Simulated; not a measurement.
# KBr (rocksalt type): independent-particle optics

How does KBr (rocksalt type) absorb light if electrons and holes don't interact? The runs, in order: HSE06 for the gap; optics with PBE on 6×6×6; optics with r2SCAN on 6×6×6; optics with PBE and scissors to the HSE06 gap on 6×6×6; optics with PBE with spin-orbit coupling on 4×4×4.

Program: an electronic-structure code. Level of theory: plane waves, PAW; no local fields, no excitons. These are calculated values, not measurements.

### Step 1. The starting structure

It takes space group Fm-3m (No. 225, cubic). The conventional cell has a = 6.604 Å, b = 6.604 Å, c = 6.604 Å, α = 90.00°, β = 90.00°, γ = 90.00°. Around K (site symmetry m-3m) lie 6 Br at 3.30 Å. Br (site symmetry m-3m) is surrounded by 6 K at 3.30 Å.

Structure file:

```xyz
2
Lattice="0.0000 3.3022 3.3022 3.3022 0.0000 3.3022 3.3022 3.3022 0.0000" Properties=species:S:1:pos:R:3 pbc="T T T"
K     0.0000    0.0000    0.0000
Br    3.3022    3.3022    3.3022
```

Cell and atoms come from an earlier r2SCAN relaxation.

### Step 2. A hybrid for the gap

input.yaml reads:

```yaml
crystal:
  lattice:
    - [0.0, 3.3022478201, 3.3022478201]
    - [3.3022478201, 0.0, 3.3022478201]
    - [3.3022478201, 3.3022478201, 0.0]
  atoms:
    - { symbol: K, position: [0.0, 0.0, 0.0] }
    - { symbol: Br, position: [0.5, 0.5, 0.5] }
kpoints:
  mp_grid: { grid: [4, 4, 4] }
  band_path:
    path:
      - [0.0, 0.0, 0.0]
      - [0.5, 0.0, 0.5]
      - [0.625, 0.25, 0.625]
      - [0.375, 0.375, 0.75]
      - [0.5, 0.5, 0.5]
      - [0.5, 0.25, 0.75]
    npoints: 1
hamiltonian:
  xc: hse06
scf:
  occupations: { method: fixed }
  n_extra_bands: 4
output:
  forces: true
  stress: true
  eigenvalues: true
```

Run with:

```bash
$ dft run input.yaml --threads 4 --pin off --max-ram 3686MiB --backend cpu --events-out ev --progress --plain --runs-dir out
```

Further steps of the session: Optics, PBE; Optics, r2SCAN; Optics, PBE with a scissors shift; Optics, PBE with spin-orbit coupling.

**Question.** What will the summary of the whole plan be? Wanted: ε∞, PBE; ε∞, r2SCAN; ε∞, PBE with spin-orbit coupling; tallest peak of ε₂, PBE; tallest peak of ε₂, r2SCAN; tallest peak of ε₂, PBE with spin-orbit coupling; HSE06 direct gap.

As calculated:

```
                                        quantity                                 value
                                         ε∞, PBE                                  2.82
                                      ε∞, r2SCAN                                  2.64
                      ε∞, PBE + 1.17 eV scissors                                  2.61
                ε∞, PBE with spin-orbit coupling                                  2.75
                         tallest peak of ε₂, PBE                        5.2 at 9.25 eV
                      tallest peak of ε₂, r2SCAN                       5.2 at 10.00 eV
      tallest peak of ε₂, PBE + 1.17 eV scissors                       5.2 at 10.40 eV
tallest peak of ε₂, PBE with spin-orbit coupling  4.8 at 7.05 eV (complete to 13.7 eV)
                                HSE06 direct gap                               5.60 eV
```

In words: From PBE with spin-orbit coupling to PBE + 1.17 eV scissors the direct gap grows from 4.27 to 5.60 eV, and ε∞ goes from 2.75 to 2.61. Spin-orbit coupling moves the direct gap by -0.16 eV; ε∞ doesn't compare between these two runs, as the bands summed differ. The meshes differ between the runs, and peak heights and places move with the mesh, so part of any difference isn't the level's. Local fields and excitons are left out: both change ε∞, and without excitons the onset lacks its lines.

**Sources of the measured values.**

KBr is an ionic crystal in which each ion has six neighbours of the other kind, so that one length, the cubic lattice constant a, fixes the structure. X-ray diffraction at 298 K on strained polycrystalline films, evaporated onto stainless steel, gives a from the (200) reflection as 6.609 Å at 50 nm thickness, 6.605 Å at 300 nm and 6.600 Å at 500 nm [2]. These printed lengths are about 0.1% larger than the listed diffraction angles give, an error as large as the differences between the films, so they do not show which film comes closest to the usual bulk value, 6.60 Å. Thermal expansion up to room temperature accounts for roughly 0.06 Å of this length, and zero-point motion adds a little more, so a static calculation should give a smaller cell.

The filled levels show in X-ray emission from a pressed powder pellet at room temperature. The K 3p → K 1s line lies at 3589.81 eV and the valence-to-core line, Br 4p → K 1s, at 3602.5 eV [3]. Their separation, 12.7 eV, is unaffected by a constant error in the energy scale.

Photoemission from corroded copper puts Br 3p₃/₂ at 182.1 eV, in what the source tentatively takes to be traces of recrystallised KBr [4].

The refractive index, from a study of microcrystalline disks, is 1.556 ± 0.001 [1].

Sources

[1] "Long-Time Relaxation of Stress-Induced Birefringence of Microcrystalline Alkali Halide Crystals" (2018, doi:10.3390/molecules23040757)
[2] "X-ray diffraction line profile analysis of KBr thin films" (2017, arXiv:1710.09690)
[3] "Probing the Local Environment in Potassium Salts and Potassium-Promoted Catalysts by Potassium Valence-to-Core X-ray Emission Spectroscopy" (2024, doi:10.1021/acs.inorgchem.4c02069)
[4] "Dissolution of Metals in Different Bromide-Based Systems: Electrochemical Measurements and Spectroscopic Investigations" (2020, doi:10.3390/ma13163630)

From a printed reference work, monograph, for a bulk crystal of KBr: high-frequency dielectric constant 2.36.

Timing: 5 timed runs behind this (inputs of 2 atoms) needed 3 to 7.8 s of wall time each (median 5.6 s), on 4 threads of Arm Neoverse V2. Among them: HSE06 single point, 7.8 s. The hosts were shared with other jobs. The program was a development build.
